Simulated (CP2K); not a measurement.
# Pade/SZV-MOLOPT-SR-GTH (core potential) run of C5H6 (cyclopentadiene)

Aim: the vertical singlet–triplet gap of C5H6 (cyclopentadiene) at Pade/SZV-MOLOPT-SR-GTH (core potential), from 2 runs. 

The results are computed with CP2K 2026.2.

**Experimental background.**

For the adiabatic first ionization energy of gaseous cyclopentadiene, mass-selected threshold photoelectron spectroscopy gives $8.57\ \mathrm{eV}$, read from the strong transition that dominates the spectrum at $m/z = 66$; the molecule was a pyrolysis product in an argon-seeded beam [2]. That study finds good agreement with the known adiabatic value and assigns the ionic ground state to removal of an electron from the $1a_2$ $\pi$ orbital [2]. A reference work lists $8.56\ \mathrm{eV}$ [1].

The total electric dipole moment is given in reference works as $0.419\ \mathrm{D}$ [4] and $0.42\ \mathrm{D}$ [3], which are the same value to two figures. By symmetry it lies along the twofold axis.

A compiled structure from microwave spectroscopy, dating from 1965, has $\mathrm{C{=}C}$ double bonds of $1.342\ \text{Å}$, a single bond of $1.469\ \text{Å}$ between them, and bonds of $1.509\ \text{Å}$ to the $\mathrm{CH_2}$ carbon, where the ring angle is $102.8^\circ$ [5]. Zero-point motion tends to make bond lengths derived from rotational spectra longer than equilibrium ones, by a few thousandths of an ångström.

The electron affinity, compiled from work of 1984, is $-1.05\ \mathrm{eV}$ and refers to an unbound anion [1]. It is the least direct value to compare, because an ordinary bound-state calculation with very diffuse functions tends towards the neutral molecule and a free electron.

Sources

[1] a printed reference work, on ionization energies and electron affinities of organic molecules
[2] "Decomposition of Picolyl Radicals at High Temperature: A Mass Selective Threshold Photoelectron Spectroscopy Study" (2019, doi:10.1002/chem.201903937)
[3] a printed reference work, on calculated versus experimental dipole moments of hydrocarbons
[4] a printed reference work, on electric dipole moments of organic molecules
[5] a printed reference work, on microwave structures of aromatic five-membered ring molecules

This is context; the session makes no direct comparison.

## Step 1: The structure to begin with

C5H6 has 11 atoms, charge 0, and is taken as a singlet. As SMILES, `C1=CCC=C1`. The shape is that of a PBE0-D4/def2-TZVP optimisation.

Bond lengths: C1–C2 1.342 Å, C2–C3 1.493 Å, C3–C4 1.493 Å, C1–C5 1.460 Å, C4–C5 1.342 Å, C1–H6 1.082 Å, C2–H7 1.081 Å, C3–H8 1.098 Å, C3–H9 1.098 Å, C4–H10 1.081 Å, C5–H11 1.082 Å. Some angles: C1–C2–C3 109.1°, C2–C1–C5 109.2°, C2–C3–C4 103.4°, C3–C4–C5 109.1°, C1–C5–C4 109.2°, C1–C2–H7 126.8°, C3–C2–H7 124.1°, C2–C1–H6 126.1°, C5–C1–H6 124.7°, C2–C3–H8 112.0°.

## Step 2: A single-point energy at Pade/SZV-MOLOPT-SR-GTH (core potential)

File qs.inp:

```
&FORCE_EVAL
  METHOD Quickstep
  &DFT
    BASIS_SET_FILE_NAME BASIS_MOLOPT
    POTENTIAL_FILE_NAME GTH_POTENTIALS
    ! Quickstep
    &QS
      METHOD GPW
      EPS_DEFAULT 1.0E-10
    &END QS
    ! real-space grids
    &MGRID
      CUTOFF 400
      REL_CUTOFF 50
      NGRIDS 4
    &END MGRID
    &POISSON
      PERIODIC NONE
      POISSON_SOLVER MULTIPOLE
    &END POISSON
    &SCF
      SCF_GUESS ATOMIC
      EPS_SCF 1.0E-06
      MAX_SCF 150
      ADDED_MOS 5
      &DIAGONALIZATION
        ALGORITHM STANDARD
      &END DIAGONALIZATION
      &MIXING
        METHOD PULAY_MIXING
        ALPHA 0.4
        NBUFFER 8
      &END MIXING
    &END SCF
    ! functional
    &XC
      &XC_FUNCTIONAL PADE
      &END XC_FUNCTIONAL
    &END XC
    &PRINT
      &MOMENTS
        PERIODIC F
        REFERENCE COM
        MAX_MOMENT 1
      &END MOMENTS
      &MO ON
        ENERGIES T
        OCCUPATION_NUMBERS T
        NDIGITS 6
        &EACH
          QS_SCF 0
        &END EACH
        ADD_LAST NUMERIC
      &END MO
      &HIRSHFELD OFF
      &END HIRSHFELD
    &END PRINT
  &END DFT
  ! structure
  &SUBSYS
    ! box in angstrom
    &CELL
      ABC 11.1 9.3 11.2
      PERIODIC NONE
    &END CELL
    &COORD
      SCALED T
      C    0.40450901   0.58211828   0.49637946
      C    0.44621171   0.53693548   0.60241518
      C    0.57450000   0.49175269   0.58879018
      C    0.59971622   0.51786022   0.45970089
      C    0.50013964   0.57026882   0.40748661
      H    0.31454505   0.62137634   0.47828125
      H    0.39690541   0.53274194   0.68560268
      H    0.58796847   0.37862366   0.61345089
      H    0.63486937   0.55389247   0.64684375
      H    0.68545495   0.49687097   0.41732589
      H    0.49084234   0.59952688   0.31439732
    &END COORD
    &KIND C
      BASIS_SET SZV-MOLOPT-SR-GTH-q4
      POTENTIAL GTH-PADE-q4
    &END KIND
    &KIND H
      BASIS_SET SZV-MOLOPT-SR-GTH-q1
      POTENTIAL GTH-PADE-q1
    &END KIND
  &END SUBSYS
&END FORCE_EVAL

&GLOBAL
  PROJECT qs
  RUN_TYPE ENERGY
  PRINT_LEVEL MEDIUM
&END GLOBAL
```

Started as:

```
OMP_NUM_THREADS=1 cp2k.psmp -i qs.inp -o qs.out
```

Standard output:

```text
CP2K| version string:                                       CP2K version 2026.2
[...]
 GLOBAL| Method name                                                        CP2K
[...]
 GLOBAL| Run type                                                         ENERGY
[...]
 DFT| Spin restricted Kohn-Sham (RKS) calculation                            RKS
 DFT| Multiplicity                                                             1
[...]
 DFT| Charge                                                                   0
[...]
 FUNCTIONAL| PADE:
 QS| Method:                                                                 GPW
[...]
 QS| Density cutoff [a.u.]:                                                200.0
[...]
 QS| Relative density cutoff [a.u.]:                                        25.0
[...]
                             - Atoms:                                         11
[...]
                             - Spherical basis functions:                     26
[...]
 Number of electrons:                                                         26
[...]
     1 NoMix/Diag. 0.40E+00    0.4     1.33019152       -30.2174720122 -3.02E+01
[...]
    16 Pulay/Diag. 0.40E+00    0.7     0.00000029       -31.8281478958 -1.89E-06
  *** SCF run converged in    16 steps ***
[...]
  Overlap energy of the core charge distribution:               0.00000753913750
  Self energy of the core charge distribution:                -73.15783623999683
  Core Hamiltonian energy:                                     24.13128291600397
  Hartree energy:                                              27.94059485535946
  Exchange-correlation energy:                                -10.74219696628150
  Total energy:                                               -31.82814789577739
[...]
                     Mulliken Population Analysis
 #  Atom  Element  Kind  Atomic population                           Net charge
       1     C        1          4.137112                             -0.137112
       2     C        1          4.117440                             -0.117440
       3     C        1          4.247051                             -0.247051
       4     C        1          4.117420                             -0.117420
       5     C        1          4.137097                             -0.137097
       6     H        2          0.883869                              0.116131
       7     H        2          0.886194                              0.113806
       8     H        2          0.851697                              0.148303
       9     H        2          0.852093                              0.147907
      10     H        2          0.886139                              0.113861
      11     H        2          0.883887                              0.116113
 # Total charge                             26.000000                  0.000000
[...]
  Dipole moment [Debye]
    X=  0.4825850E+00 Y= -0.2814253E+00 Z=  0.5448696E+00  Total=      0.7803662
 ENERGY| Total FORCE_EVAL ( QS ) energy [hartree]            -31.828147895777391
[...]
```

Run time: 13 s. Hardware: 1 thread of Arm Neoverse V1, shared host; peak memory 1.4 GiB.

## Step 3: The triplet at the same level

File gas.inp:

```
&GLOBAL
  PROJECT gas
  RUN_TYPE ENERGY
  PRINT_LEVEL MEDIUM
&END GLOBAL

&FORCE_EVAL
  METHOD QUICKSTEP
  &DFT
    BASIS_SET_FILE_NAME BASIS_MOLOPT
    POTENTIAL_FILE_NAME GTH_POTENTIALS
    MULTIPLICITY 3
    SPIN_POLARIZED T
    &QS
      METHOD GPW
      EPS_DEFAULT 1.0E-10
    &END QS
    &MGRID
      CUTOFF 400
      REL_CUTOFF 50
      NGRIDS 4
    &END MGRID
    &POISSON
      PERIODIC NONE
      POISSON_SOLVER MULTIPOLE
    &END POISSON
    &SCF
      SCF_GUESS ATOMIC
      EPS_SCF 1.0E-06
      MAX_SCF 50
      &OT
        MINIMIZER DIIS
        PRECONDITIONER FULL_ALL
      &END OT
      &OUTER_SCF
        EPS_SCF 1.0E-06
        MAX_SCF 8
      &END OUTER_SCF
    &END SCF
    &XC
      &XC_FUNCTIONAL PADE
      &END XC_FUNCTIONAL
    &END XC
    &PRINT
      &MOMENTS
        PERIODIC F
        REFERENCE COM
        MAX_MOMENT 1
      &END MOMENTS
      &MO_CUBES
        NLUMO 5
        NHOMO -1
        WRITE_CUBE F
      &END MO_CUBES
      &HIRSHFELD OFF
      &END HIRSHFELD
    &END PRINT
  &END DFT
  &SUBSYS
    &CELL
      ABC 11.1 9.3 11.2
      PERIODIC NONE
    &END CELL
    &COORD
      C      4.490050     5.413700     5.559450
      C      4.952950     4.993500     6.747050
      C      6.376950     4.573300     6.594450
      C      6.656850     4.816100     5.148650
      C      5.551550     5.303500     4.563850
      H      3.491450     5.778800     5.356750
      H      4.405650     4.954500     7.678750
      H      6.526450     3.521200     6.870650
      H      7.047050     5.151200     7.244650
      H      7.608550     4.620900     4.674050
      H      5.448350     5.575600     3.521250
    &END COORD
    &KIND C
      BASIS_SET SZV-MOLOPT-SR-GTH-q4
      POTENTIAL GTH-PADE-q4
    &END KIND
    &KIND H
      BASIS_SET SZV-MOLOPT-SR-GTH-q1
      POTENTIAL GTH-PADE-q1
    &END KIND
  &END SUBSYS
&END FORCE_EVAL
```

Started as:

```
OMP_NUM_THREADS=1 cp2k.psmp gas.inp > gas.out
```

Standard output:

```text
CP2K| version string:                                       CP2K version 2026.2
[...]
 GLOBAL| Method name                                                        CP2K
[...]
 GLOBAL| Run type                                                         ENERGY
[...]
 DFT| Spin unrestricted (spin-polarized) Kohn-Sham calculation               UKS
 DFT| Multiplicity                                                             3
[...]
 DFT| Charge                                                                   0
[...]
 FUNCTIONAL| PADE:
 QS| Method:                                                                 GPW
[...]
 QS| Density cutoff [a.u.]:                                                200.0
[...]
 QS| Relative density cutoff [a.u.]:                                        25.0
[...]
                             - Atoms:                                         11
[...]
                             - Spherical basis functions:                     26
[...]
 Number of electrons:                                                         14
[...]
     1 OT DIIS     0.15E+00    0.9     0.16001191       -29.2570527359 -2.93E+01
[...]
    34 OT DIIS     0.15E+00    1.2     0.00000067       -31.6822514520 -2.27E-10
  *** SCF run converged in    34 steps ***
[...]
  Overlap energy of the core charge distribution:               0.00000753913598
  Self energy of the core charge distribution:                -73.15783623999683
  Core Hamiltonian energy:                                     24.48824319819953
  Hartree energy:                                              27.78661954822869
  Exchange-correlation energy:                                -10.79928549751969
  Total energy:                                               -31.68225145195232
[...]
                     Mulliken Population Analysis
 #  Atom  Element  Kind  Atomic population (alpha,beta) Net charge  Spin moment
       1     C        1         2.199313     1.932233    -0.131546     0.267080
       2     C        1         2.428650     1.663721    -0.092372     0.764929
       3     C        1         2.079077     2.163864    -0.242941    -0.084787
       4     C        1         2.428624     1.663734    -0.092357     0.764890
       5     C        1         2.199263     1.932259    -0.131522     0.267004
       6     H        2         0.435934     0.448273     0.115793    -0.012338
       7     H        2         0.428007     0.460134     0.111858    -0.032127
       8     H        2         0.468502     0.413604     0.117894     0.054899
       9     H        2         0.468698     0.413790     0.117512     0.054908
      10     H        2         0.427984     0.460107     0.111910    -0.032123
      11     H        2         0.435948     0.448282     0.115771    -0.012334
 # Total charge and spin       14.000000    12.000000    -0.000000     2.000000
[...]
  Dipole moment [Debye]
    X=  0.1542452E+00 Y= -0.9131524E-01 Z=  0.1737902E+00  Total=      0.2496660
[...]
 HOMO - LUMO gap [eV] :    2.518784
 ENERGY| Total FORCE_EVAL ( QS ) energy [hartree]            -31.682251451952318
[...]
```

Wall time 43 s (1 thread of Arm Neoverse V1, shared host); peak memory 0.88 GiB.

## Step 4: Summary of results

At Pade/SZV-MOLOPT-SR-GTH (core potential):

| quantity | value |
| --- | --- |
| singlet: total energy | -31.82815 Eh |
| singlet: dipole moment | 0.78 D |
| singlet: HOMO energy | -4.47 eV |
| singlet: LUMO energy | 0.25 eV |
| singlet: HOMO–LUMO gap | 4.72 eV |
| triplet: total energy | -31.68225 Eh |
| triplet: dipole moment | 0.25 D |
| triplet: HOMO energy (highest over α and β) | -0.53 eV |
| triplet: ⟨S²⟩ | 2.003 |
| vertical energy of the triplet above the singlet | 3.970 eV |

At this shape the triplet lies 3.97 eV (92 kcal/mol) above the singlet. In a minimal basis such a difference can be off by several eV, whatever the method.
